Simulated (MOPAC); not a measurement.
# NO2 (nitrogen dioxide): PM6-ORG

Aim: the vertical ionisation energy of NO2 (nitrogen dioxide) at PM6-ORG, from 2 runs. 

The calculation is run with MOPAC 23.2.5.

9 further runs of the same task are left out: 9 set aside as unsound or not needed.

**Experimental background.**

Nitrogen dioxide is a bent molecule. In the gas phase, a compiled structure gives an N–O bond length of 1.188 ± 0.005 Å and an O–N–O angle of 134.10 ± 0.25° [4].

Its compiled enthalpy of formation from the elements, for the ideal gas at 0 K, is 8.59 ± 0.2 kcal/mol [1]. At 298 K, reference works give 34.23 ± 0.5 kJ/mol [2] and 7.93 kcal/mol [3]. The second of these is about 33 kJ/mol, so the two differ by roughly 1 kJ/mol, more than the uncertainty attached to the first. The molar heat capacity of the gas at constant volume is listed as 6.9 cal/(mol K) at room temperature [8].

The first adiabatic ionisation energy is 9.586 ± 0.002 eV [6] and the electron affinity 2.273 eV [7], both compiled values. The gas-phase proton affinity is tabulated as 591.0 kJ/mol [5]. For the oxygen 1s level, a compilation of gas-phase photoelectron data gives a binding energy of 541.3 eV [11].

The permanent electric dipole moment is listed as 0.316 × 10⁻¹⁸ esu cm, and the mean polarisability volume as 30.2 × 10⁻²⁵ cm³ [9].

In the near infrared, the ν₁+3ν₃ combination band of the main isotopologue, ¹⁶O¹⁴N¹⁶O, is centred at 5984.7 cm⁻¹, a value quoted from earlier work [10]. The same band of ¹⁸O¹⁴N¹⁸O was first observed at 5854 cm⁻¹, with a Fourier-transform spectrometer coupled to an optical cavity that lengthens the absorption path [10]. That measurement was made at room temperature on a gas mixture at a total pressure of 8.2 mbar, prepared by oxygen exchange between NO₂ and H₂¹⁸O [10]. Replacing both oxygen atoms thus lowers the band centre by about 131 cm⁻¹. Because of anharmonicity, both centres lie below the corresponding sums of harmonic wavenumbers.

Sources

[1] a printed reference work, on enthalpies of formation of small gas molecules
[2] a printed reference work, on thermodynamic properties of minerals and nitrogen compounds
[3] a printed reference work, on thermochemical properties of nickel, niobium and nitrogen compounds
[4] a printed reference work, on bond lengths and angles of inorganic molecules
[5] a printed reference work, on gas-phase proton affinities and ionisation energies
[6] a printed reference work, on ionisation energies of gas-phase atoms and small molecules
[7] a printed reference work, on electron affinities and ionization of atoms and molecules
[8] a printed reference work, on kinetic theory and specific heats of gases
[9] a printed reference work, on physical properties of adsorbate gases and vapors
[10] "Experimental observation of the ν1+3ν3 combination bands of 16O14N18O and 18O14N18O in the near infrared spectral region" (2024, doi:10.1016/j.heliyon.2024.e24853)
[11] a printed reference work, on core-level binding energies from photoelectron spectroscopy

This is context; the session makes no direct comparison.

### Step 1. Starting point

NO2 has 3 atoms, charge 0, and is taken as a doublet. As SMILES, `[O]N=O`. The shape was relaxed beforehand at PM6-ORG.

Bond lengths: O1–N2 1.180 Å, N2–O3 1.180 Å. Angles: O1–N2–O3 139.9°.

### Step 2. The harmonic vibrations at PM6-ORG

The input, calc.mop:

```
PM6-ORG FORCE DOUBLET UHF THERMO(298,398,100) AUX(PRECISION=6) T=10M THREADS=1
frequencies of NO2

O      0.204038 1    -1.089223 1     0.006496 1
N     -0.231154 1    -0.001009 1    -0.127693 1
O      0.035671 1     1.116386 1     0.140544 1
```

Run with:

```
mopac calc.mop
```

calc.out:

```text
MOPAC v23.2.5
PM6-ORG CALCULATION RESULTS
[...]
           Empirical Formula: N O2  =     3 atoms
      MOLECULAR POINT GROUP   :   C2v
[...]
 DIPOLE           X         Y         Z       TOTAL
 POINT-CHG.     0.381    -1.044     0.000     1.111
 HYBRID        -0.180     0.494    -0.000     0.526
 SUM            0.201    -0.550    -0.000     0.586
          GRADIENT NORM =   0.14323
[...]
          ZERO POINT ENERGY       5.859 KCAL/MOL
[...]
 FREQUENCY           582.46         O 1 -- N 2         +50.0% ( 90.8%)      0.0%
[...]
 FREQUENCY          1474.56         O 1 -- N 2         +50.0% ( 69.4%)     81.3%
[...]
 FREQUENCY          2041.62         N 2 -- O 3         +50.0% ( 85.6%)     94.6%
[...]
   TEMP. (K)   PARTITION FUNCTION   H.O.F.    ENTHALPY  HEAT CAPACITY ENTROPY
                                   KCAL/MOL   CAL/MOLE    CAL/K/MOL  CAL/K/MOL
 298.00  VIB.     0.1065D+01                   110.1581     1.1604     0.4945
         ROT.     0.1933D+04                   888.2803     2.9808    18.0175
         INT.     0.2058D+04                   998.4384     4.1412    18.5120
         TRA.     0.3017D+27                  1480.4672     4.9680    37.4014
         TOT.                       -6.172    2478.9056     9.1092    55.9135
 298.00  VIB.     0.1065D+01                   110.1581     1.1604     0.4945
         ROT.     0.1933D+04                   888.2803     2.9808    18.0175
[...]
           FORCE CONSTANT IN CARTESIAN COORDINATES (Millidynes/A)
    ATOM   CHEMICAL       X               Y               Z
   NUMBER   SYMBOL  FORCE CONSTANT  FORCE CONSTANT  FORCE CONSTANT
      1       O       15.062917        0.627515        0.002210
      2       N       20.834771        6.837012        0.020265
      3       O        9.658245        6.032187        0.002210
[...]
 * JOB ENDED NORMALLY *
[...]
```

It took 0.04 s on 1 thread of Arm Neoverse V1, shared host.

### Step 3. The singlet cation: a single-point energy at PM6-ORG

The input, no2.mop:

```
PM6-ORG CHARGE=1 1SCF DISP AUX(PRECISION=6) THREADS=1
NO2

O 0.204038 1 -1.089223 1 0.006496 1
N -0.231154 1 -0.001009 1 -0.127693 1
O 0.035671 1 1.116386 1 0.140544 1
```

Run with:

```
mopac no2.mop
```

no2.out:

```text
MOPAC v23.2.5
PM6-ORG CALCULATION RESULTS
[...]
           Empirical Formula: N O2  =     3 atoms
      MOLECULAR POINT GROUP   :   C2v
[...]
     SCF FIELD WAS ACHIEVED
[...]
                              SUM =        231.71924 KCAL/MOL = FINAL HEAT OF FORMATION
          TOTAL ENERGY            =       -756.81621 EV
          ELECTRONIC ENERGY       =      -1488.96874 EV
          CORE-CORE REPULSION     =        732.15253 EV
          COSMO AREA              =         63.70 SQUARE ANGSTROMS
          COSMO VOLUME            =         44.34 CUBIC ANGSTROMS
          IONIZATION POTENTIAL    =         20.256279 EV
          HOMO LUMO ENERGIES (EV) =        -20.256-10.202
          NO. OF FILLED LEVELS    =          8
          MOLECULAR WEIGHT        =         46.0055         POINT GROUP:  C2v
[...]
                             CARTESIAN COORDINATES
   1    O        0.204038000    -1.089223000     0.006496000
   2    N       -0.231154000    -0.001009000    -0.127693000
   3    O        0.035671000     1.116386000     0.140544000
           Empirical Formula: N O2  =     3 atoms
      MOLECULAR POINT GROUP   :   C2v
[...]
              NET ATOMIC CHARGES AND DIPOLE CONTRIBUTIONS
  ATOM NO.   TYPE          CHARGE      No. of ELECS.   s-Pop       p-Pop
    1          O           0.059851        5.9401     1.95910     3.98105
    2          N           0.880344        4.1197     1.57320     2.54645
    3          O           0.059805        5.9402     1.95911     3.98108
 DIPOLE           X         Y         Z       TOTAL
 POINT-CHG.    -0.971    -0.041    -0.557     1.120
 HYBRID         0.090     0.004     0.052     0.104
 SUM           -0.881    -0.037    -0.505     1.016
[...]
 * JOB ENDED NORMALLY *
[...]
```

Run time: 0.02 s. Hardware: 1 thread of Arm Neoverse V1, shared host.

### Step 4. What came out

Level: PM6-ORG.

| quantity | value |
| --- | --- |
| run 2, PM6-ORG: heat of formation | -6.2 kcal/mol |
| run 2, PM6-ORG: lowest harmonic wavenumber | 582 cm⁻¹ |
| run 2, PM6-ORG: highest harmonic wavenumber | 2042 cm⁻¹ |
| run 2, PM6-ORG: zero-point energy | 24.5 kJ/mol |
| singlet cation: total energy | -27.81248 Eh |
| singlet cation: HOMO energy | -20.26 eV |
| singlet cation: LUMO energy | -10.20 eV |
| singlet cation: HOMO–LUMO gap | 10.05 eV |
| singlet cation: dispersion energy | -4.45 kJ/mol |
| singlet cation: heat of formation | 231.7 kcal/mol |
| vertical ionisation energy (to the singlet cation) | 10.316 eV |

The vertical ionisation energy comes to 10.32 eV (995 kJ/mol). Only the singlet of the ionised species was computed; a triplet could lie lower. All 3 modes (run 2, PM6-ORG) are real, so the shape is a minimum at this level.
